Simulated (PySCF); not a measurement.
# One shape, several levels: C3H2O (propiolaldehyde)

Aim: a comparison of 3 runs (B2PLYP/6-311+G**, B3LYP/6-311+G**, PBE0/6-311+G**) of C3H2O (propiolaldehyde). Input form: a Python script.

Program for the calculation: PySCF 2.14.0.

1 further run of the same task is left out (it didn't finish).

**What is known from experiment.**

Propynal (HC≡C–CHO), free molecule: measured structure, rotational constants and dipole moment

Rotational spectroscopy gives the most precise data. A least-squares fit to Fourier-transform microwave and millimetre-wave lines of the main isotopologue in the gas phase, new lines being combined with literature ones, yields A = 68035.25798 ± 0.00032 MHz, B = 4826.223741 ± 0.000022 MHz and C = 4499.591856 ± 0.000023 MHz (S reduction, Iʳ representation) [2]. An earlier fit tabulated beside it differs by about 1 kHz in A and 0.1 kHz in B and C [2]. The constants belong to the ground vibrational state, and zero-point motion changes them by far more than these uncertainties, so constants computed from an equilibrium geometry need a vibrational correction before comparison.

Electron diffraction on the gas, analysed together with microwave data, gives the individual bond lengths and angles. A reference work lists these thermal-average (r_g) distances from a 1972 study: C≡C 1.211 ± 0.006 Å, C=O 1.214 ± 0.005 Å, C–C 1.4527 ± 0.0023 Å, acetylenic C–H 1.085 ± 0.007 Å and aldehyde C–H 1.130 ± 0.006 Å [1]. The C≡C and C=O lengths differ by less than their uncertainties, whereas the aldehyde C–H bond is clearly longer than the acetylenic one.

The angles from the same study refer to the zero-point average structure: C–C=O is 124.2 ± 0.2°, O=C–H 122.1 ± 0.8° and C≡C–C 178.6 ± 0.3° [1]. The chain is thus slightly bent, with the triple bond anti to C=O [1]. Because distances and angles are averaged differently, they do not form a single consistent geometry.

For the total electric dipole moment, a reference work gives 2.47 D [3], slightly above the usual value of about 2.4 D.

Sources

[1] a printed reference work, on gas-phase structures of small organic molecules
[2] "High Spectral Resolution Observations of Propynal (HCCCHO) towards TMC-1 from the GOTHAM Large Program on the Green Bank Telescope" (2024, arXiv:2409.16435)
[3] a printed reference work, on electric dipole moments of carbon-containing molecules

This is context; the session makes no direct comparison.

### 1 Starting point

C3H2O has 6 atoms, charge 0, and is taken as a singlet. SMILES: `C#CC=O`. The C3–O4 distance was set to 2.645 Å, away from the relaxed value. At this shape a bond of the SMILES string is far longer than usual.

Bond lengths: C1–C2 1.202 Å, C2–C3 1.444 Å, C1–H5 1.066 Å, C3–H6 1.106 Å. Angles: C1–C2–C3 177.4°, C2–C1–H5 178.9°, C2–C3–H6 114.4°.

### 2 A single-point energy at B2PLYP/6-311+G(d,p) (run 1)

Contents of run.py:

```python
from pyscf import gto, dft, mp

system = gto.M(
    atom='''
C        0.348168       2.310279      -1.217797
C        0.614068       1.447579      -0.424597
C        0.983068       0.447079       0.548403
O       -0.319100      -1.829900       0.889400
H        0.096968       3.064379      -1.927497
H        1.870268       0.706279       1.156003
''',
    verbose=4,
    max_memory=1860,
    basis='6-311+g**',
)

mf = dft.RKS(system)
mf.xc = '0.53*HF + 0.47*B88, 0.73*LYP'
mf.grids.level = 5
mf.conv_tol = 1e-10
mf.kernel()
if not mf.converged:
    mf = mf.newton().run(mf.mo_coeff, mf.mo_occ)

pt = mp.MP2(mf, frozen=4).run()
e_tot = mf.e_tot + 0.27 * pt.e_corr
print('PT2 part  %.8f' % (0.27 * pt.e_corr))
print('E(%s) = %.9f' % ('B2PLYP', e_tot))
```

Command:

```bash
$ OMP_NUM_THREADS=1 python run.py
```

Log:

```text
PySCF version 2.14.0

[... 94 lines left out ...]
converged SCF energy = -190.008307169909
[... 1 line left out ...]
******** <class 'pyscf.mp.mp2.RMP2'> ********
nocc = 10, nmo = 96
frozen orbitals 4
E(RMP2) = -190.687813264084  E_corr = -0.679506094174894
E(SCS-RMP2) = -190.683095994233  E_corr = -0.674788824324083
E_corr(same-spin) = -0.162252102329758
E_corr(oppo-spin) = -0.517253991845136
PT2 part  -0.18346665
E(B2PLYP) = -190.191773815
```

It took 72 s on 1 thread of Intel Xeon at 2.50GHz (Skylake/Cascade Lake), shared host; peak memory 0.49 GiB.

### 3 The energy at B3LYP/6-311+G(d,p) (run 2)

Contents of input.xyz:

```xyz
6

C      0.348168     2.310279    -1.217797
C      0.614068     1.447579    -0.424597
C      0.983068     0.447079     0.548403
O     -0.319100    -1.829900     0.889400
H      0.096968     3.064379    -1.927497
H      1.870268     0.706279     1.156003
```

Contents of calc.py:

```python
from pyscf import gto, dft

mol = gto.M(
    atom='input.xyz',
    charge=0,
    spin=0,
    basis='6-311+g**',
    verbose=3,
    max_memory=1860,
)

mf = dft.RKS(mol)
mf.xc = 'b3lyp'
mf.conv_tol = 1e-10
mf.grids.level = 5
mf.kernel()
if not mf.converged:
    mf = mf.newton().run(mf.mo_coeff, mf.mo_occ)

e_tot = mf.e_tot
print('E(%s) = %.9f' % ('B3LYP', e_tot))
```

Command:

```bash
$ OMP_NUM_THREADS=1 python calc.py
```

Log:

```text
converged SCF energy = -190.383470313234
E(B3LYP) = -190.383470313
```

Wall time 1.7 min (1 thread of Intel Xeon at 2.50GHz (Skylake/Cascade Lake), shared host); peak memory 0.49 GiB.

### 4 The energy at PBE0/6-311+G(d,p) (run 3)

Contents of job.py:

```python
from pyscf import gto, dft

mol = gto.M(
    atom='''
C        0.348168       2.310279      -1.217797
C        0.614068       1.447579      -0.424597
C        0.983068       0.447079       0.548403
O       -0.319100      -1.829900       0.889400
H        0.096968       3.064379      -1.927497
H        1.870268       0.706279       1.156003
''',
    verbose=3,
    max_memory=1860,
    basis='6-311+g**',
    charge=0,
)

mf = dft.RKS(mol, xc='pbe0')
mf.conv_tol = 1e-10
mf.grids.level = 5
mf.kernel()
if not mf.converged:
    mf = mf.newton().run(mf.mo_coeff, mf.mo_occ)

e_tot = mf.e_tot
print('E = %.10f Eh' % e_tot)
```

Command:

```bash
$ OMP_NUM_THREADS=1 python job.py
```

Log:

```text
converged SCF energy = -190.134465821288
E = -190.1344658213 Eh
```

It took 1.9 min on 1 thread of Intel Xeon at 2.50GHz (Skylake/Cascade Lake), shared host; peak memory 0.5 GiB.

### 5 All runs side by side

```csv
run,level,frozen core orbitals,energy (Eh),dipole moment (D),HOMO energy (eV),LUMO energy (eV),wall time
1,B2PLYP/6-311+G**,4,-190.191774,5.36,-8.75,-2.97,72 s
2,B3LYP/6-311+G**,–,-190.383470,6.99,-7.14,-5.22,1.7 min
3,PBE0/6-311+G**,–,-190.134466,6.87,-7.45,-4.99,1.9 min
```

### 6 Outcome

| quantity | value |
| --- | --- |
| run 3: total energy | -190.13447 Eh |
| run 3: dipole moment | 6.87 D |
| run 3: HOMO energy | -7.45 eV |
| run 3: LUMO energy | -4.99 eV |
| run 3: HOMO–LUMO gap | 2.46 eV |

The dipole moment (its size) runs from 5.36 D (B2PLYP/6-311+G**) to 6.99 D (B3LYP/6-311+G**). A double hybrid's value is that of its SCF part. The HOMO–LUMO gap runs from 1.92 eV (B3LYP/6-311+G**) to 5.78 eV (B2PLYP/6-311+G**). Totals of different functionals can't be ranked against each other. In runs 1, 2, 3 a closed-shell determinant meets a far-stretched bond, which it describes badly. All runs together took 4.8 min, the longest 1.9 min.
